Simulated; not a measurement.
# CaO: the cell at several levels of theory, part 3 of 4

Plane waves.

### 4 Relaxation with PBEsol

Start: the result of step 2.

input.yaml reads:

```yaml
crystal:
  lattice:
    - [0.0, 2.4150560109, 2.4150560109]
    - [2.4150560109, 0.0, 2.4150560109]
    - [2.4150560109, 2.4150560109, 0.0]
  atoms:
    - { symbol: Ca, position: [0.0, 0.0, 0.0] }
    - { symbol: O, position: [0.5, 0.5, 0.5] }
kpoints:
  mp_grid: { grid: [8, 8, 8] }
hamiltonian:
  xc: pbesol
scf:
  occupations: { method: fermi_dirac, width: 0.02 }
relax:
  f_tol: 0.005
  cell: {}
```

The run is started by

```
$ dft run input.yaml --threads 1 --pin off --max-ram 2304MiB --backend cpu --events-out ev --progress --plain --runs-dir out
```

The log of the run:

```text
Warning: RAYON_NUM_THREADS=1 ignored (pool sized by the plan → 1); use --threads N
Engine: dft, x86_64-unknown-linux-gnu
Pseudopotentials: kind: paw
Pseudopotential: Ca, paw, valence charge 10, recommended cutoff 420 eV (normal), Ca.paw
Pseudopotential: O, paw, valence charge 6, recommended cutoff 420 eV (normal), O.paw
Functional definition: PBEsol
  exchange = pbesol_x
  correlation = pbesol_c
Crystal: 2 atoms, lattice volume = 28.172 Å³
Basis set: ecut = 420 eV, 537 PW (Γ), exchange–correlation on 48×48×48 points (8 copies of the dense FFT grid, shifted against one another)
Bands: 12, of which v1, the nominal top of the filled ones, is band 8 counted from 1 (7 counted from 0)
Symmetry: 48 space group operations
Space group: Fm-3m (ITA 225), of the structure as read, at distance tolerance 3.0e-5 Å
k-points: 29 of 512
Non-local potential: Ca, projectors of the file, l = 0: 3, l = 1: 2, l = 2: 2
Non-local potential: O, projectors of the file, l = 0: 2, l = 1: 2, l = 2: 1
PAW form: soft (Blöchl's): semilocal exchange-correlation on the pseudo side does not see the compensation charge
PAW frozen core: Ca, regenerated for the run's functional, and the local potential with it (the file was generated under x = pbe(κ = 0.804, μ = 0.2195149727645171), c = pbe(β = 0.06672455060314922))
PAW frozen core: O, regenerated for the run's functional, and the local potential with it (the file was generated under x = pbe(κ = 0.804, μ = 0.2195149727645171), c = pbe(β = 0.06672455060314922))
PAW one-centre angular grid: Ca, 110 points (default); XC on 64 Gauss nodes
PAW one-centre angular grid: O, 110 points (default); XC on 64 Gauss nodes
Initial density: superposition of atomic densities (neutral atoms: chi_scale 0, normalization atom), corrected by the library's trained network
Initial wavefunctions: pseudopotential atomic-orbital guess
Functional: x = pbesol(κ = 0.804, μ = 0.12345679012345678), c = pbesol(β = 0.046)
SCF iter   1: F=—  HF=-2358.103593 eV  |F-HF|=—  |Δ(HF+E_count)|=         —  Δρ=1.38e-2  dr2=4.81e-2  ethr=1.77e-3  ⟨swp⟩=7.4  Hψ=2457  notcnv=0
preconditioner: auto → none  [insulator: Δε(μ)=3.350 eV  Ē_g=17.874 eV  σ=0.020 eV  W_gap=1.00  n_scr=8 (ndim 8)  ℏωp=26.2 eV  f_vac=0.000  D(μ)=0.00/eV (n_scr^D=0)  ε∞_Penn≈3.1]
SCF iter   2: F=—  HF=-2358.090514 eV  |F-HF|=—  |Δ(HF+E_count)|=   1.31e-2  Δρ=2.51e-3  dr2=1.90e-3  ethr=3.01e-4  ⟨swp⟩=2.3  Hψ=735  notcnv=0
SCF iter   3: F=—  HF=-2358.090168 eV  |F-HF|=—  |Δ(HF+E_count)|=   3.46e-4  Δρ=6.49e-4  dr2=4.86e-5  ethr=1.19e-5  ⟨swp⟩=2.4  Hψ=612  notcnv=0
SCF iter   4: F=—  HF=-2358.090185 eV  |F-HF|=—  |Δ(HF+E_count)|=   1.74e-5  Δρ=1.22e-4  dr2=4.53e-6  ethr=3.04e-7  ⟨swp⟩=1.0  Hψ=348  notcnv=0
iter 5 did not close the SCF: its close was put off for the readings that it lacked (scf_convergence_deferred on its scf_iter line)
SCF iter   5: F=-2358.090185 eV  HF=-2358.090185 eV  |F-HF|=2.39e-9  |Δ(HF+E_count)|=   3.19e-7  Δρ=6.64e-6  dr2=4.22e-9  ethr=2.83e-8  ⟨swp⟩=2.1  Hψ=432  notcnv=0
SCF iter   6: F=-2358.090185 eV  HF=-2358.090185 eV  |F-HF|=6.31e-10  |Δ(HF+E_count)|=   4.56e-9  Δρ=1.65e-6  dr2=8.34e-10  ethr=2.64e-11  ⟨swp⟩=1.3  Hψ=1055  notcnv=0
SCF 1 converged in 6 iterations: F = -2358.090185 eV  dr2 = 8.34e-10
relax step   1: F+E_penalty+E_count = -2358.09018514 eV  Δ(F+E_penalty+E_count) = +0.000e0 eV  max|allowed force component| = 5.851e-30 eV/Å  Δτ_max = 0.0000 Å  P = -4.176 GPa  Ω = 28.172 Å³  (6 SCF iters, dr2 threshold 1.00e-7 eV, accepted)
Crystal: 2 atoms, lattice volume = 26.879 Å³
Basis set: ecut = 420 eV, 531 PW (Γ), exchange–correlation on 48×48×48 points (8 copies of the dense FFT grid, shifted against one another)
Initial density: handed on by an earlier stage of this run
Initial wavefunctions: those handed on with the density
iter 1 solved again at ethr=5.94e-6 eV; its pass at ethr=3.10e-3 eV (dr2=9.50e-4 eV) is discarded
SCF iter   1: F=—  HF=-2358.107197 eV  |F-HF|=—  |Δ(HF+E_count)|=         —  Δρ=1.99e-3  dr2=9.92e-4  ethr=5.94e-6  ⟨swp⟩=1.1  Hψ=2499  notcnv=0
preconditioner: auto → none  [insulator: Δε(μ)=3.521 eV  Ē_g=18.135 eV  σ=0.020 eV  W_gap=1.00  n_scr=8 (ndim 8)  ℏωp=26.8 eV  f_vac=0.000  D(μ)=0.00/eV (n_scr^D=0)  ε∞_Penn≈3.2]
SCF iter   2: F=—  HF=-2358.107061 eV  |F-HF|=—  |Δ(HF+E_count)|=   1.36e-4  Δρ=9.25e-4  dr2=1.52e-4  ethr=5.94e-6  ⟨swp⟩=2.0  Hψ=660  notcnv=0
SCF iter   3: F=—  HF=-2358.107141 eV  |F-HF|=—  |Δ(HF+E_count)|=   8.00e-5  Δρ=3.83e-4  dr2=3.03e-5  ethr=9.51e-7  ⟨swp⟩=2.0  Hψ=464  notcnv=0
SCF iter   4: F=—  HF=-2358.107145 eV  |F-HF|=—  |Δ(HF+E_count)|=   4.59e-6  Δρ=3.01e-4  dr2=2.29e-5  ethr=1.89e-7  ⟨swp⟩=2.0  Hψ=460  notcnv=0
SCF iter   5: F=—  HF=-2358.107143 eV  |F-HF|=—  |Δ(HF+E_count)|=   2.96e-6  Δρ=1.13e-4  dr2=3.32e-6  ethr=1.43e-7  ⟨swp⟩=2.0  Hψ=390  notcnv=0
SCF iter   6: F=-2358.107142 eV  HF=-2358.107142 eV  |F-HF|=6.75e-8  |Δ(HF+E_count)|=   3.31e-7  Δρ=1.98e-5  dr2=1.02e-7  ethr=1.25e-9  ⟨swp⟩=3.1  Hψ=1269  notcnv=0
SCF 2 converged in 6 iterations: F = -2358.107142 eV  dr2 = 1.02e-7
relax step   2: F+E_penalty+E_count = -2358.10714212 eV  Δ(F+E_penalty+E_count) = -1.696e-2 eV  max|allowed force component| = 7.938e-30 eV/Å  Δτ_max = 0.0000 Å  P = +1.085 GPa  Ω = 26.879 Å³  energy of the carried Pulay correction = +3.660e-3 eV  (6 SCF iters, dr2 threshold 2.00e-7 eV, accepted)
Crystal: 2 atoms, lattice volume = 27.136 Å³
iter 1 solved again at ethr=3.15e-7 eV; its pass at ethr=3.10e-3 eV (dr2=5.03e-5 eV) is discarded
SCF iter   1: F=—  HF=-2358.107209 eV  |F-HF|=—  |Δ(HF+E_count)|=         —  Δρ=4.08e-4  dr2=4.17e-5  ethr=3.15e-7  ⟨swp⟩=2.0  Hψ=2481  notcnv=0
preconditioner: auto → none  [insulator: Δε(μ)=3.549 eV  Ē_g=18.103 eV  σ=0.020 eV  W_gap=1.00  n_scr=8 (ndim 8)  ℏωp=26.7 eV  f_vac=0.000  D(μ)=0.00/eV (n_scr^D=0)  ε∞_Penn≈3.2]
SCF iter   2: F=—  HF=-2358.107213 eV  |F-HF|=—  |Δ(HF+E_count)|=   3.53e-6  Δρ=1.77e-4  dr2=5.91e-6  ethr=2.61e-7  ⟨swp⟩=3.0  Hψ=659  notcnv=0
SCF iter   3: F=—  HF=-2358.107215 eV  |F-HF|=—  |Δ(HF+E_count)|=   2.81e-6  Δρ=4.22e-5  dr2=3.02e-7  ethr=3.70e-8  ⟨swp⟩=3.0  Hψ=606  notcnv=0
SCF iter   4: F=—  HF=-2358.107216 eV  |F-HF|=—  |Δ(HF+E_count)|=   3.49e-7  Δρ=2.94e-5  dr2=2.29e-7  ethr=1.25e-9  ⟨swp⟩=4.0  Hψ=1015  notcnv=0
SCF iter   5: F=-2358.107216 eV  HF=-2358.107216 eV  |F-HF|=1.48e-9  |Δ(HF+E_count)|=   4.85e-8  Δρ=7.37e-6  dr2=5.80e-9  ethr=1.25e-9  ⟨swp⟩=4.0  Hψ=1003  notcnv=0
SCF 3 converged in 5 iterations: F = -2358.107216 eV  dr2 = 5.80e-9
relax step   3: F+E_penalty+E_count = -2358.10721564 eV  Δ(F+E_penalty+E_count) = -7.352e-5 eV  max|allowed force component| = 9.926e-30 eV/Å  Δτ_max = 0.0000 Å  P = -0.061 GPa  Ω = 27.136 Å³  energy of the carried Pulay correction = +2.919e-3 eV  (5 SCF iters, dr2 threshold 2.00e-7 eV, accepted)
Crystal: 2 atoms, lattice volume = 27.122 Å³
iter 1 solved again at ethr=9.63e-10 eV; its pass at ethr=3.10e-3 eV (dr2=1.54e-7 eV) is discarded
SCF iter   1: F=—  HF=-2358.107249 eV  |F-HF|=—  |Δ(HF+E_count)|=         —  Δρ=2.56e-5  dr2=1.30e-7  ethr=9.63e-10  ⟨swp⟩=2.0  Hψ=2396  notcnv=0
preconditioner: auto → none  [insulator: Δε(μ)=3.545 eV  Ē_g=18.104 eV  σ=0.020 eV  W_gap=1.00  n_scr=8 (ndim 8)  ℏωp=26.7 eV  f_vac=0.000  D(μ)=0.00/eV (n_scr^D=0)  ε∞_Penn≈3.2]
SCF iter   2: F=—  HF=-2358.107258 eV  |F-HF|=—  |Δ(HF+E_count)|=   9.25e-6  Δρ=9.68e-6  dr2=1.77e-8  ethr=8.09e-10  ⟨swp⟩=2.3  Hψ=538  notcnv=0
SCF iter   3: F=—  HF=-2358.107258 eV  |F-HF|=—  |Δ(HF+E_count)|=   4.70e-9  Δρ=7.20e-6  dr2=1.17e-8  ethr=5.84e-11  ⟨swp⟩=4.0  Hψ=1016  notcnv=0
SCF iter   4: F=-2358.107258 eV  HF=-2358.107258 eV  |F-HF|=2.67e-10  |Δ(HF+E_count)|=   1.79e-9  Δρ=2.22e-6  dr2=8.26e-10  ethr=5.84e-11  ⟨swp⟩=4.0  Hψ=1019  notcnv=0
SCF 4 converged in 4 iterations: F = -2358.107258 eV  dr2 = 8.26e-10
relax step   4: F+E_penalty+E_count = -2358.10725798 eV  Δ(F+E_penalty+E_count) = -4.234e-5 eV  max|allowed force component| = 3.977e-30 eV/Å  Δτ_max = 0.0000 Å  P = -0.000 GPa  Ω = 27.122 Å³  energy of the carried Pulay correction = +2.959e-3 eV  (4 SCF iters, dr2 threshold 9.35e-9 eV, accepted)
Initial wavefunctions: pseudopotential atomic-orbital guess (no wavefunctions were taken with the density)
iter 1 solved again at ethr=4.33e-6 eV; its pass at ethr=3.10e-3 eV (dr2=6.93e-4 eV) is discarded
SCF iter   1: F=—  HF=-2358.104821 eV  |F-HF|=—  |Δ(HF+E_count)|=         —  Δρ=2.56e-4  dr2=2.75e-6  ethr=4.33e-6  ⟨swp⟩=2.7  Hψ=3221  notcnv=0
eigensolver tolerance schedule: the retry pair's looser diagonalisation over-reported the residual by 250.67 of it (diagonalisation noise at 0.54 of the residual, at the tolerance the schedule requests for it); recorded, not acted on — ethr = c·dr2/N_el stays at c = 1.0e-1
preconditioner: auto → none  [insulator: Δε(μ)=3.544 eV  Ē_g=18.104 eV  σ=0.020 eV  W_gap=1.00  n_scr=8 (ndim 8)  ℏωp=26.7 eV  f_vac=0.000  D(μ)=0.00/eV (n_scr^D=0)  ε∞_Penn≈3.2]
SCF iter   2: F=—  HF=-2358.104833 eV  |F-HF|=—  |Δ(HF+E_count)|=   1.18e-5  Δρ=1.29e-4  dr2=1.85e-6  ethr=1.72e-8  ⟨swp⟩=2.0  Hψ=506  notcnv=0
SCF iter   3: F=—  HF=-2358.104832 eV  |F-HF|=—  |Δ(HF+E_count)|=   1.22e-7  Δρ=8.07e-5  dr2=5.79e-7  ethr=1.16e-8  ⟨swp⟩=2.0  Hψ=443  notcnv=0
SCF iter   4: F=—  HF=-2358.104833 eV  |F-HF|=—  |Δ(HF+E_count)|=   1.85e-7  Δρ=6.80e-6  dr2=3.18e-9  ethr=3.62e-9  ⟨swp⟩=2.0  Hψ=459  notcnv=0
SCF iter   5: F=—  HF=-2358.104833 eV  |F-HF|=—  |Δ(HF+E_count)|=   4.02e-9  Δρ=1.26e-6  dr2=1.03e-10  ethr=1.99e-11  ⟨swp⟩=2.4  Hψ=504  notcnv=0
SCF iter   6: F=-2358.104833 eV  HF=-2358.104833 eV  |F-HF|=4.55e-13  |Δ(HF+E_count)|=  1.34e-10  Δρ=9.88e-8  dr2=1.60e-12  ethr=1.00e-12  ⟨swp⟩=5.0  Hψ=1270  notcnv=0
SCF 5 converged in 6 iterations: F = -2358.104833 eV  dr2 = 1.60e-12
relax step   5: F+E_penalty+E_count = -2358.10483268 eV  Δ(F+E_penalty+E_count) = +2.425e-3 eV  max|allowed force component| = 3.517e-30 eV/Å  Δτ_max = 0.0000 Å  P = -0.169 GPa  Ω = 27.122 Å³  stress off target by 1.69e-1 GPa  SCF on the basis re-selected at this cell (its energy is not comparable with the rows above)  (6 SCF iters)
basis re-selected at this cell: Δ(F+E_penalty+E_count) = +2.425e-3 eV, ΔP = -0.168 GPa vs the last step (what re-selecting the basis moved, of the pressure what is left beyond the Pulay correction that the steps carried, after the strain that the cell walked since its last selection, with what the two solves' SCF thresholds leave and, on support functions, any second-order correction that the steps lacked; it is no measure of the basis error at this ecutwfc). This SCF's stress stands 1.69e-1 GPa from its target on what of the cell is left free (relax.cell.stress_tol is 5.00e-2 GPa) and its largest allowed force component is 3.52e-30 eV/Å (relax.f_tol is 5.00e-3 eV/Å): not within both, so this SCF does not close the relaxation
Crystal: 2 atoms, lattice volume = 27.084 Å³
iter 1 solved again at ethr=6.90e-9 eV; its pass at ethr=3.10e-3 eV (dr2=1.10e-6 eV) is discarded
SCF iter   1: F=—  HF=-2358.104953 eV  |F-HF|=—  |Δ(HF+E_count)|=         —  Δρ=6.28e-5  dr2=9.40e-7  ethr=6.90e-9  ⟨swp⟩=2.0  Hψ=2397  notcnv=0
preconditioner: auto → none  [insulator: Δε(μ)=3.544 eV  Ē_g=18.110 eV  σ=0.020 eV  W_gap=1.00  n_scr=8 (ndim 8)  ℏωp=26.7 eV  f_vac=0.000  D(μ)=0.00/eV (n_scr^D=0)  ε∞_Penn≈3.2]
SCF iter   2: F=—  HF=-2358.104962 eV  |F-HF|=—  |Δ(HF+E_count)|=   9.42e-6  Δρ=2.66e-5  dr2=1.32e-7  ethr=5.87e-9  ⟨swp⟩=2.5  Hψ=594  notcnv=0
SCF iter   3: F=-2358.104962 eV  HF=-2358.104962 eV  |F-HF|=4.56e-9  |Δ(HF+E_count)|=   6.64e-8  Δρ=6.90e-6  dr2=9.40e-9  ethr=4.44e-10  ⟨swp⟩=3.6  Hψ=948  notcnv=0
SCF 6 converged in 3 iterations: F = -2358.104962 eV  dr2 = 9.40e-9
relax step   6: F+E_penalty+E_count = -2358.10496246 eV  Δ(F+E_penalty+E_count) = -1.298e-4 eV  max|allowed force component| = 6.311e-30 eV/Å  Δτ_max = 0.0000 Å  P = -0.002 GPa  Ω = 27.084 Å³  energy of the carried Pulay correction = +1.094e-4 eV  (3 SCF iters, dr2 threshold 7.10e-8 eV, accepted)
iter 1 solved again at ethr=4.39e-6 eV; its pass at ethr=3.10e-3 eV (dr2=7.03e-4 eV) is discarded
SCF iter   1: F=—  HF=-2358.104899 eV  |F-HF|=—  |Δ(HF+E_count)|=         —  Δρ=6.77e-6  dr2=7.72e-9  ethr=4.39e-6  ⟨swp⟩=2.6  Hψ=3218  notcnv=0
eigensolver tolerance schedule: the retry pair's looser diagonalisation over-reported the residual by 91066.17 of it (diagonalisation noise at an unbounded share of the residual, at the tolerance the schedule requests for it); recorded, not acted on — ethr = c·dr2/N_el stays at c = 1.0e-1
SCF iter   2: F=—  HF=-2358.104911 eV  |F-HF|=—  |Δ(HF+E_count)|=   1.19e-5  Δρ=3.73e-6  dr2=2.73e-9  ethr=4.82e-11  ⟨swp⟩=2.9  Hψ=697  notcnv=0
SCF iter   3: F=—  HF=-2358.104911 eV  |F-HF|=—  |Δ(HF+E_count)|=   4.35e-9  Δρ=6.14e-6  dr2=9.19e-9  ethr=1.71e-11  ⟨swp⟩=2.7  Hψ=561  notcnv=0  recentre
SCF iter   4: F=—  HF=-2358.104911 eV  |F-HF|=—  |Δ(HF+E_count)|=   2.14e-9  Δρ=7.58e-7  dr2=1.27e-10  ethr=1.71e-11  ⟨swp⟩=2.0  Hψ=461  notcnv=0
SCF iter   5: F=-2358.104911 eV  HF=-2358.104911 eV  |F-HF|=9.09e-13  |Δ(HF+E_count)|=  6.37e-12  Δρ=1.39e-7  dr2=3.22e-12  ethr=1.00e-12  ⟨swp⟩=4.0  Hψ=1428  notcnv=0
SCF 7 converged in 5 iterations: F = -2358.104911 eV  dr2 = 3.22e-12
relax step   7: F+E_penalty+E_count = -2358.10491069 eV  Δ(F+E_penalty+E_count) = +5.177e-5 eV  max|allowed force component| = 8.710e-30 eV/Å  Δτ_max = 0.0000 Å  P = -0.005 GPa  Ω = 27.084 Å³  stress off target by 5.49e-3 GPa  SCF on the basis re-selected at this cell (its energy is not comparable with the rows above)  (5 SCF iters)
basis re-selected at this cell: Δ(F+E_penalty+E_count) = +5.177e-5 eV, ΔP = -0.003 GPa vs the last step (what re-selecting the basis moved, of the pressure what is left beyond the Pulay correction that the steps carried, after the strain that the cell walked since its last selection, with what the two solves' SCF thresholds leave and, on support functions, any second-order correction that the steps lacked; it is no measure of the basis error at this ecutwfc). This SCF's stress stands 5.49e-3 GPa from its target on what of the cell is left free (relax.cell.stress_tol is 5.00e-2 GPa) and its largest allowed force component is 8.71e-30 eV/Å (relax.f_tol is 5.00e-3 eV/Å): within both
SCF converged after 5 iterations
Free energy (F): -2358.104911 eV
Harris-Foulkes:  -2358.104911 eV  (|F-HF|=9.09e-13)
Internal energy: -2358.104911 eV  (E = F + TS)
E sigma→0 (E₀):  -2358.104911 eV
Fermi energy:    9.584672 eV
--- Per-component energies (eV) ---
  E_band       = -96.843662
  E_kinetic    = 455.579408
  E_local      = -877.079717  (includes V_loc(G=0)·N_el)
  E_nonlocal   = 112.867550
  E_hartree    = 289.352690
  E_xc         = -210.709306
  E_vxc        = -266.547666  (∫ρ·V_xc dr)
  E_paw        = -989.036173  (= ΣΔE_a)
  E_vpaw       = -100.371027  (= ΣTr[D̂ρ^β])
  E_aug_tail   = 0.002397  (compensation charges beyond the density's cutoff)
  E_ewald      = -1139.235842
  E_core_change = 0.154082  (= ΣΔE_core)
  E_smearing   = -0.000000  (= −TS)
  E_closure    = -0.000000  (closes the sum)
  Σ components = -2358.104911   (vs F -2358.104911, Δ=0.00e0)
--- Forces (eV/Å), atoms counted from 1 ---
  atom   1  Ca    -0.00000000     0.00000000     0.00000000
  atom   2  O      0.00000000     0.00000000    -0.00000000
  max |Σ_I F_I| component: 1.62e-29 eV/Å
--- Stress (GPa, compression-positive) ---
       -0.005494      -0.000000      -0.000000
        0.000000      -0.005494      -0.000000
       -0.000000       0.000000      -0.005494
  P = ⅓ Tr σ = -0.0055 GPa (-0.055 kbar)
--- Relaxed structure (5 steps of the walk, 5 accepted, 2 SCFs on fresh bases) ---
  F+E_penalty+E_count = -2358.10491069 eV   max|allowed force component| = 8.710e-30 eV/Å   (the final SCF, on the basis selected at the relaxed cell)
  cell:  # Å, volume = 27.0840 Å³
    - [1.9744566627470404e-34, 2.383568110723667, 2.383568110723667]
    - [2.383568110723667, 1.5769094172849769e-34, 2.383568110723667]
    - [2.383568110723667, 2.383568110723667, -2.705271219254712e-33]
  atoms:
    - { symbol: Ca, position: [1.2460437871930677e-35, -1.079904615566168e-35, -1.0799046155670815e-35] }
    - { symbol: O, position: [0.5, 0.5, 0.5] }
```

Wall time 3 s (1 thread of Intel Xeon 6975P-C (Granite Rapids), shared host); peak memory 0.34 GiB.

The path of the relaxation:

| step | energy change (meV/atom) | largest force (eV/Å) | pressure (GPa) | volume (Å³/atom) |
| --- | --- | --- | --- | --- |
| 1 | 0.0 | 0.0000 | -4.18 | 14.086 |
| 2 | -8.5 | 0.0000 | 1.08 | 13.440 |
| 3 | -8.5 | 0.0000 | -0.06 | 13.568 |
| 4 | -8.5 | 0.0000 | 0.00 | 13.561 |
| 5 | -7.3 | 0.0000 | -0.17 | 13.561 |
| 6 | -7.4 | 0.0000 | 0.00 | 13.542 |
| 7 | -7.4 | 0.0000 | -0.01 | 13.542 |

Step 5 solves the same cell on a plane-wave basis chosen anew, so the energy can jump there without a move.

The table lists every geometry solved, with passes on a fresh basis, whose energies don't compare exactly with the rows above.

|  | before | after | change |
| --- | --- | --- | --- |
| a (Å) | 4.830 | 4.767 | -1.30 % |
| volume (Å³/atom) | 14.086 | 13.542 | -3.86 % |
| shortest distance (Å) | 2.415 | 2.384 | -1.30 % |
| space group | Fm-3m | Fm-3m | same |

(Continued in part 4 of 4.)
